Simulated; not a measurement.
**doublet [HNO2]+: levels of theory compared**

Wanted: a comparison of 6 runs (UHF/def2-TZVP, U-revPBE/def2-TZVP, UB3LYP/def2-TZVP, UBHLYP/def2-TZVP, USVWN5/def2-TZVP, UCCSD/def2-TZVP) of doublet [HNO2]+. 

The results are computed with an electronic-structure code.

55 further runs of the same task are left out: 55 set aside as unsound or not needed.

**What is known from experiment.**

Nitrous acid has planar trans and cis conformers, which need separate calculations. For the ideal gas at 0 K, a reference work gives formation enthalpies from the elements of $-17.37 \pm 0.32$ kcal/mol (trans) and $-16.85 \pm 0.32$ kcal/mol (cis) [1]. Another compilation gives $-78.66$ and $-76.57$ kJ/mol, respectively, for the gas [2]; these fit room temperature rather than 0 K, since the thermal shift makes the formation enthalpy more negative by roughly 6 kJ/mol. Both place trans lower, by $0.52$ kcal/mol [1] and $2.09$ kJ/mol [2]. Zero-point energy makes the 0 K formation enthalpies less negative than static reaction energies, by roughly 5 kcal/mol. The total dipole moment of the gas-phase cis conformer is compiled as $1.423$ D [4].

Infrared spectra were taken at 11 K in solid argon, on material sublimed from electron-irradiated ice and redeposited with the argon; both conformers were identified by comparison with literature band positions [3]. The trans lines include the O–H stretch at $3568.4$ cm$^{-1}$, the N=O stretch at $1688.1$ cm$^{-1}$ and, as the lower member of a close pair, the N–O–H bend at $1263.8$ cm$^{-1}$ [3]. For cis, the N=O stretch lies at $1632.8$ cm$^{-1}$ and the N–O stretch at $850.2$ cm$^{-1}$ [3]. These are anharmonic fundamentals of a molecule held in a matrix. A harmonic calculation should place the O–H stretch higher, by roughly 200 cm$^{-1}$, mostly through anharmonicity, with a smaller contribution from the lowering of this mode by argon.

Sources

[1] a printed reference work, on enthalpies of formation of small gas molecules
[2] a printed reference work, on thermochemical data and chemical exergy of inorganic compounds
[3] "VIZSLA -- Versatile Ice Zigzag Sublimation Setup for Laboratory Astrochemistry" (2021, arXiv:2107.00445)
[4] a printed reference work, on electric dipole moments of small molecules

This is context; the session makes no direct comparison.

### 1 The structure to begin with

[HNO2]+: 4 atoms, total charge +1, spin state doublet. SMILES of the parent species: `O=NO`. The coordinates come from a PBE0-D4/def2-TZVP relaxation. That shape belongs to the parent species and isn't relaxed for this state.

Bond lengths: O1–N2 1.162 Å, N2–O3 1.397 Å, O3–H4 0.967 Å. Angles: O1–N2–O3 111.2°, N2–O3–H4 102.9°.

### 2 The energy at UHF/def2-TZVP (run 1)

input.yaml reads:

```yaml
crystal:
  periodic: [false, false, false]
  atoms:
    - {symbol: O, position_ang: [0.413650, 0.047230, 1.437260]}
    - {symbol: "N", position_ang: [0.320150, -0.419400, 0.377370]}
    - {symbol: O, position_ang: [-0.362650, 0.434660, -0.492650]}
    - {symbol: H, position_ang: [-0.371140, -0.062490, -1.321980]}
basis:
  gaussian:
    orbitals: def2-TZVP
total_charge: 1
magnetization:
  spin_polarized: true
  initial_magnetization: 1
hamiltonian:
  xc: hf
accuracy: high
output:
  orbitals: {seedname: orbitals}
```

Started as:

```
dft run input.yaml --threads 1 --pin off --max-ram 3480MiB --events-out events.jsonl --progress --plain --runs-dir runs
```

Output:

```text
Warning: RAYON_NUM_THREADS=1 ignored (pool sized by the plan → 1); use --threads N
Functional definition: HF
  name "HF"
  exchange = exact_x
  correlation = 0
1704 factors; integrals over basis functions are off by at most 3.2e-9 eV
mean field evaluation 1: about -5555.8844 eV, gradient 3.5e1 eV
mean field evaluation 2: about -5555.8889 eV, gradient 3.5e1 eV
mean field evaluation 4: about -5560.2519 eV, gradient 4.2e0 eV
mean field evaluation 8: about -5560.6246 eV, gradient 1.1e0 eV
mean field evaluation 16: about -5560.7631 eV, gradient 1.5e-4 eV
mean field evaluation 32: about -5560.7560 eV, gradient 2.3e-1 eV
mean field evaluation 64: about -5555.9180 eV, gradient 2.2e1 eV
mean field evaluation 96: about -5558.2628 eV, gradient 1.8e1 eV
mean field -5560.76307896 eV, -204.3542739311 hartree, gradient 2.8e-8 eV, S^2 0.853310; 2 other end points of the search recorded, 0 dependent functions left out
reference -5560.76307896 eV, -204.3542739311 hartree; 12, 11 occupied and 87, 88 virtual orbitals, 1704 factors
Total energy: -5560.76307896 eV, -204.3542739311 hartree
```

Run time: 6.3 s. Hardware: 1 thread of Arm Neoverse V1, shared host; peak memory 0.26 GiB.

### 3 A single-point energy at U-revPBE/def2-TZVP (run 2)

in.yaml reads:

```yaml
crystal:
  periodic: [false, false, false]
  atoms:
    - symbol: O
      position_ang: [0.413650, 0.047230, 1.437260]
    - symbol: "N"
      position_ang: [0.320150, -0.419400, 0.377370]
    - symbol: O
      position_ang: [-0.362650, 0.434660, -0.492650]
    - symbol: H
      position_ang: [-0.371140, -0.062490, -1.321980]
basis:
  gaussian:
    orbitals: def2-TZVP
total_charge: 1
magnetization:
  spin_polarized: true
  initial_magnetization: 1
hamiltonian:
  xc: {name: revPBE}
accuracy: high
output:
  orbitals: {seedname: orbitals}
```

Started as:

```
dft run in.yaml --threads 1 --pin off --max-ram 3480MiB --events-out events.jsonl --progress --plain --runs-dir runs
```

Output:

```text
Warning: RAYON_NUM_THREADS=1 ignored (pool sized by the plan → 1); use --threads N
Functional definition: revPBE
  name "revPBE"
  parameter kappa = 1.245
  parameter beta = 0.06672455060314922
  exchange = pbe_x(kappa = kappa, mu = beta*pi^2/3)
  correlation = pbe_c(beta = beta)
1704 factors; integrals over basis functions are off by at most 3.2e-9 eV
mean field evaluation 1: about -5580.0864 eV, gradient 5.1e1 eV
mean field evaluation 2: about -5531.0941 eV, gradient 1.1e2 eV
mean field evaluation 4: about -5584.6082 eV, gradient 3.1e1 eV
mean field evaluation 8: about -5587.9748 eV, gradient 2.6e-1 eV
mean field evaluation 16: about -5587.9752 eV, gradient 9.7e-5 eV
mean field -5587.97515862 eV, -205.3542994136 hartree, gradient 1.5e-8 eV, S^2 0.753225; 0 other end points of the search recorded, 0 dependent functions left out
reference -5587.97516105 eV, -205.3542995030 hartree; 12, 11 occupied and 87, 88 virtual orbitals, 1704 factors
Total energy: -5587.97516105 eV, -205.3542995030 hartree
```

It took 5.7 s on 1 thread of Arm Neoverse V1, shared host; peak memory 0.24 GiB.

Runs 3 to 5 aren't shown in full; the table further down has their settings and results.

### 4 The energy at UCCSD/def2-TZVP (run 6)

job.yaml reads:

```yaml
crystal:
  periodic: [false, false, false]
  atoms:
    - symbol: O
      position_ang: [0.413650, 0.047230, 1.437260]
    - symbol: "N"
      position_ang: [0.320150, -0.419400, 0.377370]
    - symbol: O
      position_ang: [-0.362650, 0.434660, -0.492650]
    - symbol: H
      position_ang: [-0.371140, -0.062490, -1.321980]
basis:
  gaussian:
    orbitals: def2-TZVP
total_charge: 1
magnetization:
  spin_polarized: true
  initial_magnetization: 1
correlation:
  method: ccsd
  frozen_orbitals: {H: 0, "N": 1, O: 1}
accuracy: high
scf:
  omitted_lower_state_checks: [cluster_reference, increment]
```

Started as:

```
dft run job.yaml --threads 1 --pin off --max-ram 3480MiB --events-out events.jsonl --progress --plain --runs-dir runs
```

Output:

```text
Warning: RAYON_NUM_THREADS=1 ignored (pool sized by the plan → 1); use --threads N
[... 14 lines left out ...]
3 core orbitals not correlated: weight in the atoms' cores, before any rotation towards them, 1.000 or more for the frozen orbitals, at most 0.000 for the correlated occupied ones
[... 35 lines left out ...]
Total energy: -5578.22944606 eV, -204.9961510830 hartree
Checks for a lower state left out: cluster_reference, increment
```

Wall time 68 s (1 thread of Arm Neoverse V1, shared host); peak memory 1.4 GiB.

### 5 The series

| run | level | frozen core orbitals | energy (Eh) | HOMO energy (eV) | LUMO energy (eV) | ⟨S²⟩ | wall time |
| --- | --- | --- | --- | --- | --- | --- | --- |
| 1 | UHF/def2-TZVP | – | -204.354274 | -23.45 | -8.13 | 0.853 | 6.3 s |
| 2 | U-revPBE/def2-TZVP | – | -205.354300 | -16.93 | -15.32 | 0.753 | 5.7 s |
| 3 | UB3LYP/def2-TZVP | – | -205.383463 | -18.65 | -14.55 | 0.758 | 7.2 s |
| 4 | UBHLYP/def2-TZVP | – | -205.262970 | -20.85 | -12.68 | 0.771 | 8.4 s |
| 5 | USVWN5/def2-TZVP | – | -203.900847 | -17.05 | -15.81 | 0.752 | 3.9 s |
| 6 | UCCSD/def2-TZVP | 3 | -204.996151 | – | – | 0.853 | 68 s |

### 6 Outcome

| quantity | value |
| --- | --- |
| run 6: total energy | -204.99615 Eh |
| run 6: correlation energy (3 core orbitals frozen) | -641.9 mEh |
| run 6: ⟨S²⟩ of the reference determinant | 0.853 |
| run 6: T1 diagnostic | 0.050 |

In words: Totals of different functionals can't be ranked against each other. Spin contamination of the reference: run 1 ⟨S²⟩ = 0.85, run 6 ⟨S²⟩ = 0.85. All runs together took 100 s, the longest 68 s.
